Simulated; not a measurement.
# NF3 (SMILES FN(F)F) at HF/3-21G

What is the vertical ionisation energy of NF3 at HF/3-21G? 

The calculation is run with an electronic-structure code.

22 further runs of the same task are left out: 22 set aside as unsound or not needed.

**Experimental background.**

NF₃ is a trigonal pyramid with three equivalent N–F single bonds and a lone pair on nitrogen. Reference works give the bond length as 1.371 Å [4], 1.37 Å [5] and 1.36 ± 0.02 Å [6], and the F–N–F angle as 102.1° [5], 102.3° [7] and 102.5 ± 1.5° [6]. These compiled geometries are a guide rather than a fine test.

The compiled rotational constants are more precise: B₀ = 0.356282 cm⁻¹ for the ¹⁴N species [9], and 10680.96 MHz perpendicular to the symmetry axis, from rotational spectroscopy [10]. After conversion of units they agree to about one part in 10⁵. A bond length of 1.371 Å with an angle of 102.1° reproduces them to about 0.1%, whereas 1.36 Å with 102.5° gives a constant more than 1% too large, though still within the uncertainty of that bond length.

Two compiled fundamentals belong to the N–F stretches: ν₁, the symmetric one, at 1032 cm⁻¹ and ν₃, the degenerate one, at 905 cm⁻¹ [13].

The mean N–F bond energy is compiled as 66.7 kcal/mol [8]. Removing the first fluorine, NF₃ → NF₂ + F, takes 58.4 ± 4.4 kcal/mol [3], a different quantity. This was derived through a thermochemical cycle from the N₂F₄ dissociation enthalpy, measured by mass spectrometry, and literature formation enthalpies, among them −29.7 ± 1.8 kcal/mol for NF₃, quoted from earlier work [3].

For the formation enthalpy of the gas, reference works give a standard value of −132.1 kJ/mol [1], about −32 kcal/mol, and −30.06 ± 0.3 kcal/mol for the ideal gas at 0 K [2]. The gap between these two has the sign and rough size expected for warming from 0 K to room temperature. Putting the standard value into the cycle would raise the first dissociation energy by about 2 kcal/mol, well inside its uncertainty.

A static calculation should give harmonic stretching wavenumbers roughly 20 cm⁻¹ above the fundamentals, an equilibrium rotational constant slightly above B₀, and an atomisation energy larger by the zero-point energy, roughly 6 kcal/mol.

The compiled dipole moments are small and close together: 0.23 D [5], 0.235 D [11] and 0.24 D [12]. Reference works also give a ¹⁴N quadrupole coupling with a magnitude of 7.07 MHz in the gas [14] (the constant along the symmetry axis is negative) and an average ground-state dipole polarizability of 3.62 × 10⁻²⁴ cm³ [15]. The latter is a static value that likely includes a vibrational part, so a purely electronic polarizability should come out clearly lower. The compiled first ionisation energy, 13.2 eV [16], is an old value; the modern one is near 13 eV.

Sources

[1] a printed reference work, on standard thermodynamic data of inorganic substances
[2] a printed reference work, on enthalpies of formation of small gas molecules
[3] "Mass Spectrometric Study of NF2, NF3, N2F2, and N2F4" (1961, doi:10.6028/jres.065A.041)
[4] a printed reference work, on bond lengths, covalent radii and electronegativity differences
[5] a printed reference work, on dipole moments and bond data of small molecules
[6] a printed reference work, on bond lengths and angles of inorganic molecules
[7] a printed reference work, on bond angles and electron pair repulsion in molecules
[8] a printed reference work, on polar covalence and bond energies of gaseous halides
[9] a printed reference work, on rotational constants and geometries of four-atomic molecules
[10] a printed reference work, on rotational energy levels of symmetric rotor molecules
[11] a printed reference work, on permittivity and dipole moments of gases
[12] a printed reference work, on molecular shape and dipole moments of molecules
[13] a printed reference work, on rotational constants, vibrational frequencies and rotation barriers of molecules
[14] a printed reference work, on nuclear quadrupole resonance of inorganic compounds
[15] a printed reference work, on average electric dipole polarizabilities of molecules
[16] a printed reference work, on ionisation energies of atoms and small molecules

The runs below aren't set against these values.

## Step 1: The system as given

The species is NF3 (4 atoms), meant as a singlet with charge 0. As SMILES, `FN(F)F`. The coordinates come from a PBE0-D4/def2-TZVP relaxation.

Bond lengths: F1–N2 1.360 Å, N2–F3 1.360 Å, N2–F4 1.360 Å. Angles: F1–N2–F3 102.1°, F1–N2–F4 102.1°, F3–N2–F4 102.1°.

## Step 2: The energy at HF/3-21G

The input, input.yaml:

```yaml
crystal:
  periodic: [false, false, false]
  atoms:
    - symbol: F
      position_ang: [0.614010, 0.000340, 1.066930]
    - symbol: N
      position_ang: [0.353420, -0.074150, -0.266250]
    - symbol: F
      position_ang: [-0.636280, -1.006490, -0.312240]
    - symbol: F
      position_ang: [-0.331150, 1.080310, -0.488440]
basis:
  gaussian: {orbitals: 3-21G.json}
total_charge: 0
hamiltonian: {xc: hf}
accuracy: high
output: {orbitals: {seedname: orbitals}}
```

The basis set 3-21G is read from a file made from the Basis Set Exchange's data (not shown).

Run with:

```bash
$ dft run input.yaml --threads 1 --pin off --max-ram 3480MiB --events-out events.jsonl --progress --plain --runs-dir runs
```

The log of the run:

```text
Warning: RAYON_NUM_THREADS=1 ignored (pool sized by the plan → 1); use --threads N
Functional definition: HF
  name "HF"
  exchange = exact_x
  correlation = 0
722 factors; integrals over basis functions are off by at most 2.0e-9 eV
mean field evaluation 1: about -9536.1310 eV, gradient 4.4e1 eV
mean field evaluation 2: about -9536.4748 eV, gradient 4.4e1 eV
mean field evaluation 4: about -9540.9812 eV, gradient 3.9e0 eV
mean field evaluation 8: about -9541.0839 eV, gradient 3.5e-1 eV
mean field evaluation 16: about -9541.0849 eV, gradient 2.0e-7 eV
mean field -9541.08493328 eV, -350.6284041185 hartree, gradient 1.5e-8 eV, S^2 0.000000; 0 other end points of the search recorded, 0 dependent functions left out
reference -9541.08493328 eV, -350.6284041185 hartree; 17, 17 occupied and 19, 19 virtual orbitals, 722 factors
Total energy: -9541.08493328 eV, -350.6284041185 hartree
```

It took 0.16 s on 1 thread of Intel Xeon 6975P-C (Granite Rapids), shared host.

## Step 3: The doublet cation

The input, molecule.yaml:

```yaml
crystal:
  periodic: [false, false, false]
  atoms:
    - {symbol: F, position_ang: [0.614010, 0.000340, 1.066930]}
    - {symbol: N, position_ang: [0.353420, -0.074150, -0.266250]}
    - {symbol: F, position_ang: [-0.636280, -1.006490, -0.312240]}
    - {symbol: F, position_ang: [-0.331150, 1.080310, -0.488440]}
basis:
  gaussian:
    orbitals: 3-21G.json
total_charge: 1
magnetization:
  spin_polarized: true
  initial_magnetization: 1
hamiltonian:
  xc: hf
accuracy: high
output: {orbitals: {seedname: orbitals}}
```

The basis set 3-21G is read from a file made from the Basis Set Exchange's data (not shown).

Run with:

```bash
$ dft run molecule.yaml --threads 1 --pin off --max-ram 3480MiB --events-out events.jsonl --progress --plain --runs-dir runs
```

The log of the run:

```text
Warning: RAYON_NUM_THREADS=1 ignored (pool sized by the plan → 1); use --threads N
[... 4 set-up lines as earlier in the session ...]
722 factors; integrals over basis functions are off by at most 2.0e-9 eV
mean field evaluation 1: about -9518.6071 eV, gradient 4.5e1 eV
mean field evaluation 2: about -9518.6371 eV, gradient 4.5e1 eV
mean field evaluation 4: about -9527.6294 eV, gradient 4.6e0 eV
mean field evaluation 8: about -9527.9167 eV, gradient 5.3e-1 eV
mean field evaluation 16: about -9527.9270 eV, gradient 1.5e-8 eV
mean field evaluation 32: about -9525.0988 eV, gradient 1.2e0 eV
mean field -9527.92699562 eV, -350.1448588280 hartree, gradient 2.6e-8 eV, S^2 0.782313; 0 other end points of the search recorded, 0 dependent functions left out
reference -9527.92699562 eV, -350.1448588280 hartree; 17, 16 occupied and 19, 20 virtual orbitals, 722 factors
Total energy: -9527.92699562 eV, -350.1448588280 hartree
```

Run time: 0.32 s. Hardware: 1 thread of Intel Xeon 6975P-C (Granite Rapids), shared host.

## Step 4: Summary of results

At HF/3-21G:

| quantity | value |
| --- | --- |
| singlet NF3: total energy | -350.62840 Eh |
| singlet NF3: HOMO energy | -14.76 eV |
| singlet NF3: LUMO energy | 7.07 eV |
| singlet NF3: HOMO–LUMO gap | 21.83 eV |
| doublet cation: total energy | -350.14486 Eh |
| doublet cation: HOMO energy (highest over α and β) | -27.18 eV |
| doublet cation: LUMO energy (lowest over α and β) | -11.43 eV |
| doublet cation: ⟨S²⟩ | 0.782 |
| vertical ionisation energy (to the doublet cation) | 13.158 eV |

The vertical ionisation energy comes to 13.16 eV (303 kcal/mol). The negative HOMO energy of the first species, 14.76 eV, lies 1.60 eV above that difference.
